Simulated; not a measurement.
# BH (SMILES [BH]): levels of theory compared

Aim: a comparison of 6 runs (B3LYP/3-21G, CAM-B3LYP/3-21G, HSE06/3-21G, wB97X/def2-TZVP, UMP2/3-21G, CCSD(T)/def2-TZVP) of BH. 

Program for the calculation: unnamed code.

60 further runs of the same task are left out: 60 set aside as unsound or not needed.

**Experimental background.**

The sharpest test is rotational. For ¹¹BH in its ground state, X¹Σ⁺ (v=0), the J=1–0 transition lies at 708309.211 MHz with hyperfine structure removed, uncertain by 9 kHz [5]. It was measured by millimetre-wave spectroscopy with fluorescence detection, in a supersonic beam made by photodissociating diborane in argon [5]. The frequency is close to 2B₀, not B₀ itself.

The same work gives ground-state ¹¹B constants: a quadrupole coupling eq₀Q of −6.43 ± 0.05 MHz and a nuclear spin-rotation constant of 0.410 ± 0.005 MHz [5]. Both test a calculation to about 1%.

Constants for the excited A¹Π (v=0) state come from fitting six components to the optical R(0) line [5] and are much coarser. The ¹¹B quadrupole couplings are eq₀Q = 30 ± 6 MHz and eq₂Q = −27 ± 6 MHz [5], good only for a rough comparison, and the sign and size of eq₂Q depend on the convention used to define it. The nuclear spin–electron orbital constants are 108 ± 11 MHz for ¹¹B and 36 ± 5 MHz for ¹H [5].

Reference works give a bond length of 1.232 Å [4] or 1.233 Å [6], and a harmonic frequency ωₑ of 2366.9 cm⁻¹ [4]. The latter compares directly with a computed harmonic frequency, not with an observed fundamental.

The compiled thermochemistry is looser. The standard enthalpy of formation of the gas is given as 443 ± 8 kJ/mol [1]; an older figure is 449.61 kJ/mol at 298 K [2, 3], with 446.4 kJ/mol at 0 K [3]. The older 298 K figure falls within the uncertainty of the first, so these values cannot separate methods that differ by a few kJ/mol.

The compiled bond enthalpy at 298 K is 79 ± 1 kcal/mol [7], and the atomization energy is 79.1 kcal/mol [8]. Both are old and appear low, since later work gives about 82 kcal/mol.

Zero-point motion, absent from a static calculation, lowers the dissociation energy by roughly 3 kcal/mol and the rotational frequency by roughly 2%.

Sources

[1] a printed reference work, on thermochemical and electrochemical data tables
[2] a printed reference work, on thermochemical data of aluminium and boron compounds
[3] a printed reference work, on gas-phase heats of formation of small molecules
[4] a printed reference work, on ab initio calculations of small molecule properties
[5] "Vibrational branching ratios and hyperfine structure of $^{11}$BH and its suitability for laser cooling" (2014, arXiv:1404.6174)
[6] a printed reference work, on bond force constants and lengths of diatomic molecules
[7] a printed reference work, on ionic radii and diatomic bond strengths tables
[8] a printed reference work, on bond energies and atomization of binary compounds

The runs below aren't set against these values.

## 1. The system as given

BH: 2 atoms, total charge 0, spin state singlet. SMILES: `[BH]`. The H2–B1 distance was set to 2.465 Å, away from the relaxed value.

## 2. The energy at B3LYP/3-21G (run 1)

Contents of molecule.yaml:

```yaml
basis:
  gaussian:
    orbitals: 3-21G.json
crystal:
  periodic: [false, false, false]
  atoms:
    - {symbol: B, position_ang: [0.000000, 0.000000, -1.232400]}
    - {symbol: H, position_ang: [0.000000, 0.000000, 1.232400]}
hamiltonian:
  xc: {name: B3LYP}
accuracy: high
```

The basis set 3-21G is read from a file made from the Basis Set Exchange's data (not shown).

Started as:

```sh
dft run molecule.yaml --threads 1 --pin off --max-ram 2610MiB --events-out events.jsonl --progress --plain --runs-dir runs
```

The log of the run:

```text
Warning: RAYON_NUM_THREADS=1 ignored (pool sized by the plan → 1); use --threads N
Functional definition: B3LYP
  name "B3LYP"
  parameter a0 = 0.2
  parameter ax = 0.72
  parameter ac = 0.81
  exchange = (1 - a0 - ax)*slater_x + ax*b88_x + a0*exact_x
  correlation = (1 - ac)*vwn_rpa_c + ac*lyp_c
209 factors; integrals over basis functions are off by at most 1.1e-8 eV
mean field evaluation 1: about -678.9259 eV, gradient 1.6e1 eV
mean field evaluation 2: about -671.7652 eV, gradient 3.0e1 eV
mean field evaluation 4: about -681.2774 eV, gradient 2.1e-1 eV
mean field evaluation 8: about -681.2777 eV, gradient 7.8e-2 eV
mean field evaluation 16: about -681.2777 eV, gradient 3.7e-7 eV
mean field -681.27770312 eV, -25.0364938029 hartree, gradient 8.3e-9 eV, S^2 0.000000; 0 other end points of the search recorded, 0 dependent functions left out
reference -681.27772872 eV, -25.0364947439 hartree; 3, 3 occupied and 8, 8 virtual orbitals, 209 factors
Total energy: -681.27772872 eV, -25.0364947439 hartree
```

Run time: 0.28 s. Hardware: 1 thread of Arm Neoverse V1, shared host.

## 3. A single-point energy at CAM-B3LYP/3-21G (run 2)

Contents of job.yaml:

```yaml
crystal:
  periodic: [false, false, false]
  atoms:
    - {symbol: B, position_ang: [0.000000, 0.000000, -1.232400]}
    - {symbol: H, position_ang: [0.000000, 0.000000, 1.232400]}
basis:
  gaussian:
    orbitals: 3-21G.json
hamiltonian:
  xc: {name: CAM-B3LYP}
accuracy: high
```

The basis set 3-21G is read from a file made from the Basis Set Exchange's data (not shown).

Started as:

```sh
dft run job.yaml --threads 1 --pin off --max-ram 2610MiB --events-out events.jsonl --progress --plain --runs-dir runs
```

The log of the run:

```text
Warning: RAYON_NUM_THREADS=1 ignored (pool sized by the plan → 1); use --threads N
Functional definition: CAM-B3LYP
  name "CAM-B3LYP"
  parameter alpha = 0.19
  parameter beta = 0.46
  parameter omega = 0.33/bohr
[... 1 set-up line as earlier in the session ...]
  exchange = (1 - alpha - beta)*b88_x + beta*b88_x_sr(omega) + alpha*exact_x + beta*exact_x_lr(omega)
  correlation = (1 - ac)*vwn5_c + ac*lyp_c
209 factors; integrals over basis functions are off by at most 1.1e-8 eV
110 factors; integrals over basis functions are off by at most 1.3e-9 eV
mean field evaluation 1: about -677.8098 eV, gradient 1.6e1 eV
mean field evaluation 2: about -675.9794 eV, gradient 2.4e1 eV
mean field evaluation 4: about -680.2620 eV, gradient 5.6e-1 eV
mean field evaluation 8: about -680.2633 eV, gradient 1.9e-2 eV
mean field evaluation 16: about -680.2633 eV, gradient 2.6e-8 eV
mean field -680.26330042 eV, -24.9992151914 hartree, gradient 2.5e-8 eV, S^2 0.000000; 0 other end points of the search recorded, 0 dependent functions left out
reference -680.26331289 eV, -24.9992156496 hartree; 3, 3 occupied and 8, 8 virtual orbitals, 209 factors
Total energy: -680.26331289 eV, -24.9992156496 hartree
```

Wall time 0.34 s (1 thread of Arm Neoverse V1, shared host).

Runs 3 to 5 aren't shown in full; the table further down has their settings and results.

## 4. The energy at CCSD(T)/def2-TZVP (run 6)

Contents of in.yaml:

```yaml
basis:
  gaussian:
    orbitals: def2-TZVP
crystal:
  periodic: [false, false, false]
  atoms:
    - {symbol: B, position_ang: [0.000000, 0.000000, -1.232400]}
    - {symbol: H, position_ang: [0.000000, 0.000000, 1.232400]}
correlation:
  method: ccsd_t
  frozen_orbitals: {B: 1, H: 0}
accuracy: high
scf:
  omitted_lower_state_checks: [cluster_reference, increment]
```

Started as:

```sh
dft run in.yaml --threads 1 --pin off --max-ram 2610MiB --events-out events.jsonl --progress --plain --runs-dir runs
```

The log of the run, shortened:

```text
Warning: RAYON_NUM_THREADS=1 ignored (pool sized by the plan → 1); use --threads N
Functional definition: HF
  name "HF"
[...]
465 factors; integrals over basis functions are off by at most 5.4e-9 eV
[...]
mean field -680.21139974 eV, -24.9973078765 hartree, gradient 2.8e-8 eV, S^2 0.000000; 1 other end points of the search recorded, 0 dependent functions left out; unrestricted orbitals would lower it
1 core orbitals not correlated: weight in the atoms' cores, before any rotation towards them, 1.000 or more for the frozen orbitals, at most 0.000 for the correlated occupied ones
reference -680.21139974 eV, -24.9973078765 hartree; 2, 2 occupied and 34, 34 virtual orbitals, 465 factors
second order -2.15183785 eV of doubles, -0.00000000 eV of singles
cycle   1  -2.68074615 eV  change   -5.3e-1 eV  update   1.2e-1
[...]
cycle  23  -3.34516744 eV  change   2.8e-11 eV  update  2.1e-10
perturbative correction -0.15741356 eV, -0.0057848418 hartree
Total energy: -683.71398074 eV, -25.1260253542 hartree
Checks for a lower state left out: cluster_reference, increment
```

Wall time 0.28 s (1 thread of Arm Neoverse V1, shared host).

## 5. Overview of the runs

| run | level | frozen core orbitals | energy (Eh) | wall time |
| --- | --- | --- | --- | --- |
| 1 | B3LYP/3-21G | – | -25.036495 | 0.28 s |
| 2 | CAM-B3LYP/3-21G | – | -24.999216 | 0.34 s |
| 3 | HSE06/3-21G | – | -24.983411 | 0.38 s |
| 4 | wB97X/def2-TZVP | – | -25.163187 | 2 s |
| 5 | UMP2/3-21G | 1 | -24.916986 | 0.16 s |
| 6 | CCSD(T)/def2-TZVP | 1 | -25.126025 | 0.28 s |

## 6. Outcome

```
                                         quantity         value
                              run 6: total energy  -25.12603 Eh
run 6: correlation energy (1 core orbital frozen)    -128.7 mEh
                            run 6: (T) correction     -5.78 mEh
                             run 6: T1 diagnostic         0.069
```

What this shows: Totals of different functionals can't be ranked against each other. In run 6 the T1 diagnostic is large, so a single reference may not serve. In run 6 the log says that unrestricted orbitals would lower the reference, so the values rest on an unstable closed-shell determinant (other closed-shell runs at this shape may share the fault). Spin contamination of the reference: run 5 ⟨S²⟩ = 0.83. Where it is this large, the reference is a mixture of spin states, and values that rest on it are in doubt. All runs together took 3.4 s, the longest 2 s.
